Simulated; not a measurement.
# SiC: stress in a strained cell, part 2 of 2

Aim: deform SiC (zz strain of -2 %) and compute stress, forces and field gradients with LAPW, PAW and all-electron datasets made for the crystal.

DFT PBEsol; a database cell (COD). «Crystal datasets» are all-electron PAW datasets made for this crystal.

### Step 5. Datasets made for this crystal

input.yaml reads:

```yaml
crystal:
  lattice:
    - [3.0759982064, 0.0, 0.0]
    - [-1.5379991032, 2.6638925888, 0.0]
    - [0.0, 0.0, 4.94704]
  atoms:
    - { symbol: Si, position: [0.3333333333, 0.6666666667, 0.0] }
    - { symbol: Si, position: [0.6666666667, 0.3333333333, 0.5] }
    - { symbol: C, position: [0.3333333333, 0.6666666667, 0.385] }
    - { symbol: C, position: [0.6666666667, 0.3333333333, 0.885] }
kpoints:
  mp_grid: { grid: [15, 15, 8] }
scf:
  occupations: { method: fermi_dirac, width: 0.08 }
hamiltonian:
  xc: pbesol
  pseudopotentials: { kind: all_electron, datasets: crystal }
output:
  forces: true
  stress: true
  eigenvalues: true
  efg: { contact_densities: true }
```

Command:

```sh
$ dft run input.yaml --threads 1 --pin off --max-ram 4096MiB --backend cpu --events-out ev --progress --plain --runs-dir out
```

Log:

```text
hamiltonian.pseudopotentials.datasets: crystal makes datasets for this crystal and solves the spheres of its atoms anew in each pass: cutoff 360.0 eV, the density's 1440.0 eV; for an error of 0.50 meV an atom under PBE, 2.0 meV for the cell; an energy difference from a run of another recipe may be off by several times the error for the cell, under r2SCAN by more, where some 0.1 meV an atom stays at smaller errors; C in spheres of 0.947 Å, 4 of its electrons in bands; Si in spheres of 0.915 Å, 4 of its electrons in bands, 8 on its site; only band paths and densities of states list, in semicore columns, the levels of the semicore shells that are solved separately: 2s of Si, 2p of Si
band count auto-derived: 13 (N_el = 16.0; filled up to band 8; 12 by the electrons, moments and atoms)
Engine: dft
Pseudopotentials: kind: all_electron
Pseudopotential: Si, paw, valence charge 12, recommended cutoff 360 eV (normal), Koelling and Harmon's equation, gaussian nucleus
Pseudopotential: C, paw, valence charge 4, recommended cutoff 360 eV (normal), Koelling and Harmon's equation, gaussian nucleus
Functional definition: PBEsol
  exchange = pbesol_x
  correlation = pbesol_c
Crystal: 4 atoms, lattice volume = 40.537 Å³
Basis set: ecut = 360 eV, 615 PW (Γ), exchange–correlation on 40×40×64 points (8 copies of the dense FFT grid, shifted against one another)
Bands: 13, of which v1, the nominal top of the filled ones, is band 8 counted from 1 (7 counted from 0)
Symmetry: 12 space group operations
Space group: P63mc (ITA 186), of the structure as read, at distance tolerance 3.4e-5 Å
k-points: 135 of 1800 (time reversal used)
Non-local potential: Si, projectors of the file, l = 0: 1, l = 1: 1
Non-local potential: C, projectors of the file, l = 0: 1, l = 1: 1
PAW form: soft (Blöchl's): semilocal exchange-correlation on the pseudo side does not see the compensation charge
PAW one-centre angular grid: Si, 110 points (default); XC on its mesh's 1865 points in the sphere
PAW one-centre angular grid: C, 110 points (default); XC on its mesh's 1951 points in the sphere
Initial density: superposition of atomic densities (neutral atoms: chi_scale 0, normalization atom)
Initial wavefunctions: pseudopotential atomic-orbital guess
Functional: x = pbesol(κ = 0.804, μ = 0.12345679012345678), c = pbesol(β = 0.046)
iter 1 solved again at ethr=7.14e-2 eV; its pass at ethr=1.00e-1 eV (dr2=1.14e1 eV) is discarded
SCF iter   1: F=—  HF=-17825.326185 eV  |F-HF|=—  |Δ(HF+E_count)|=         —  Δρ=1.56e-1  dr2=1.15e1  ethr=7.14e-2  ⟨swp⟩=2.1  Hψ=11019  notcnv=0
preconditioner: auto → none  [insulator: Δε(μ)=4.340 eV  Ē_g=13.480 eV  σ=0.080 eV  W_gap=1.00  n_scr=2 (ndim 8)  ℏωp=23.3 eV  f_vac=0.000  D(μ)=0.00/eV (n_scr^D=0)  ε∞_Penn≈4.0]
iter 2 solved again at ethr=3.32e-3 eV; its pass at ethr=7.14e-2 eV (dr2=5.32e-1 eV) is discarded
SCF iter   2: F=—  HF=-17822.233871 eV  |F-HF|=—  |Δ(HF+E_count)|=    3.09e0  Δρ=4.71e-2  dr2=5.50e-1  ethr=3.32e-3  ⟨swp⟩=3.5  Hψ=8814  notcnv=0  defer=62
SCF iter   3: F=—  HF=-17822.129014 eV  |F-HF|=—  |Δ(HF+E_count)|=   1.05e-1  Δρ=1.63e-2  dr2=6.15e-2  ethr=3.32e-3  ⟨swp⟩=3.1  Hψ=3999  notcnv=0  defer=7
SCF iter   4: F=—  HF=-17822.149701 eV  |F-HF|=—  |Δ(HF+E_count)|=   2.07e-2  Δρ=6.41e-3  dr2=1.17e-2  ethr=3.84e-4  ⟨swp⟩=2.2  Hψ=4494  notcnv=0  defer=29
SCF iter   5: F=—  HF=-17822.153015 eV  |F-HF|=—  |Δ(HF+E_count)|=   3.31e-3  Δρ=1.36e-3  dr2=6.04e-4  ethr=7.32e-5  ⟨swp⟩=2.9  Hψ=3105  notcnv=0  defer=11
SCF iter   6: F=—  HF=-17822.154608 eV  |F-HF|=—  |Δ(HF+E_count)|=   1.59e-3  Δρ=2.96e-4  dr2=1.41e-5  ethr=3.78e-6  ⟨swp⟩=3.1  Hψ=5110  notcnv=0  defer=10
SCF iter   7: F=—  HF=-17822.154619 eV  |F-HF|=—  |Δ(HF+E_count)|=   1.16e-5  Δρ=3.97e-5  dr2=1.93e-7  ethr=8.79e-8  ⟨swp⟩=2.2  Hψ=2928  notcnv=0  defer=2
SCF iter   8: F=-17822.154620 eV  HF=-17822.154620 eV  |F-HF|=8.66e-9  |Δ(HF+E_count)|=   3.99e-7  Δρ=5.87e-6  dr2=1.45e-8  ethr=1.20e-9  ⟨swp⟩=3.1  Hψ=3937  notcnv=0
SCF 1 converged in 8 iterations: F = -17822.154614 eV  dr2 = 1.45e-8
  Residual-converged pass: ⟨swp⟩=3.2  Hψ=3661  notcnv=0  max |occ|·‖R‖ = 6.7e-6 eV (tolerance 6.7e-6 eV)  dr2=1.58e-8  dr2_onsite=5.39e-9  max |Δocc| = 1.2e-11
SCF converged after 8 iterations
Free energy (F): -17822.154614 eV
Harris-Foulkes:  -17822.154614 eV  (|F-HF|=8.66e-9)
Internal energy: -17822.154614 eV  (E = F + TS)
E sigma→0 (E₀):  -17822.154614 eV
Entropy (-TS):   -0.000000 eV (-0.000 meV/atom)
Past the cutoff: the bands carry plane waves up to 1.75 times it, of which those up to 1.5 times it add -0.000210 eV an atom, each by itself; the spheres take 0.000116 eV an atom off the energy for waves past 1.75 times it
By the cutoff:   a pressure is off by up to 0.007 GPa (1.2 times the spheres' own share and the shells' term, over an atom's volume, and 0.004 GPa: a bound that held against runs at twice the plane waves)
Past the cutoffs: a stress includes 0.0042 GPa for waves and charges beyond them, in addition to the slope of what the spheres take
In the spheres:  the bands' charges fall short by 2.1e-7 e at most (sound up to 1e-3), those of shells solved beside the bands by 9.2e-8 e (sound up to 5e-4)
Fermi energy:    12.428164 eV
--- Per-component energies (eV) ---
  The terms above E_closure are by the made datasets' own strengths, without shells solved beside the bands.
--- Forces (eV/Å), atoms counted from 1 ---
  atom   1  Si     0.00000000     0.00000000     0.58259562
  atom   2  Si     0.00000000    -0.00000000     0.58259562
  atom   3  C     -0.00000000     0.00000000    -0.58260618
  atom   4  C     -0.00000000    -0.00000000    -0.58260618
  max |Σ_I F_I| component: 2.11e-5 eV/Å
--- Stress (GPa, compression-positive) ---
        2.701341      -0.000000      -0.000000
        0.000000       2.701341      -0.000000
        0.000000      -0.000000       8.051622
  P = ⅓ Tr σ = 4.4848 GPa (44.848 kbar)
  It holds what live shells' own plane waves past their cutoff add
--- PAW observables at the nuclei: V_zz in 10²¹ V/m², potentials from the cell's mean, atoms counted from 1 ---
  atom   1  Si V_zz =    +1.017053   η = 0.0000   by run symmetry: allowed
            electrostatic potential = -1360.967659 V   contact ρ = 12766.579783 e/Å³
  atom   2  Si V_zz =    +1.017053   η = 0.0000   by run symmetry: allowed
            electrostatic potential = -1360.967659 V   contact ρ = 12766.579783 e/Å³
  atom   3  C  V_zz =    -0.025989   η = 0.0000   by run symmetry: allowed
            electrostatic potential = -418.018377 V   contact ρ = 859.909348 e/Å³
  atom   4  C  V_zz =    -0.025989   η = 0.0000   by run symmetry: allowed
            electrostatic potential = -418.018377 V   contact ρ = 859.909348 e/Å³
--- Band table (eV; the first three rows and the last of 135) ---
  k-point 0: bands = ["-4.6156", "-0.8251", "2.4373", "9.5972", "9.5972", "11.0003", "11.0003", "11.3671", "15.6999", "17.6665", "17.6665"]
  k-point 1: bands = ["-4.5354", "-1.1897", "2.9308", "9.6429", "9.6429", "10.9321", "10.9379", "10.9379", "15.7753", "17.6851", "17.6851"]
  k-point 2: bands = ["-4.2959", "-1.9261", "4.0489", "9.7759", "9.7759", "9.8436", "10.7646", "10.7646", "16.0000", "17.7732", "17.7732"]
  k-point 134: bands = ["0.3012", "0.3012", "3.2099", "3.2099", "5.2918", "5.2918", "9.6081", "9.6081", "16.2998", "16.2998", "17.3296"]
```

Wall time 30 s (1 thread of Intel Xeon Platinum 8259CL at 2.50GHz (Skylake/Cascade Lake), shared host); peak memory 0.79 GiB.

In short: pressure 4.48 GPa; gap on the k mesh 2.10 eV; largest force 0.583 eV/Å; Vzz Si1 1.02 (η = 0.00), C3 -0.03 (η = 0.00) (10²¹ V/m²).

### Step 6. Side by side

Stress (GPa, compression positive):

```
          method    xx    yy    zz    yz    xz    xy
            LAPW  2.71  2.71  8.06  0.00  0.00  0.00
             PAW  2.78  2.78  8.09  0.00  0.00  0.00
crystal datasets  2.70  2.70  8.05  0.00  0.00  0.00
```

Forces (eV/Å):

```
atom  LAPW x  LAPW y  LAPW z  PAW x  PAW y   PAW z  crystal datasets x  crystal datasets y  crystal datasets z
 Si1   0.000   0.000   0.583  0.000  0.000   0.583               0.000               0.000               0.583
 Si2   0.000   0.000   0.583  0.000  0.000   0.583               0.000               0.000               0.583
  C3   0.000   0.000  -0.583  0.000  0.000  -0.583               0.000               0.000              -0.583
  C4   0.000   0.000  -0.583  0.000  0.000  -0.583               0.000               0.000              -0.583
```

| method | pressure (GPa) | gap on the k mesh (eV) | largest force (eV/Å) | Vzz Si1 (10²¹ V/m²) | Vzz C3 (10²¹ V/m²) | SCF cycles, by the record's count |
| --- | --- | --- | --- | --- | --- | --- |
| LAPW | 4.49 | 2.10 | 0.583 | – | – | 7 |
| PAW | 4.55 | 2.10 | 0.583 | 1.05 | -0.04 | 6 |
| crystal datasets | 4.48 | 2.10 | 0.583 | 1.02 | -0.03 | 8 |

### Step 7. Summary of results

This closing draws on all 2 parts.

```
                                 quantity                                           value
                                 pressure  LAPW 4.49, PAW 4.55, crystal datasets 4.48 GPa
largest shear or deviatoric stress (LAPW)                                        3.57 GPa
```

What this shows: The largest part of the stress beyond the pressure is 3.57 GPa in size, in the zz component; the atoms are carried along and not relaxed. No run of the undeformed cell stands beside it, so pressure and stress hold what the given cell had before the change, as far as its symmetry allows. PAW: stress within 0.08 GPa of LAPW, forces within 1 meV/Å. Crystal datasets: stress within 0.01 GPa of LAPW, forces within 1 meV/Å.
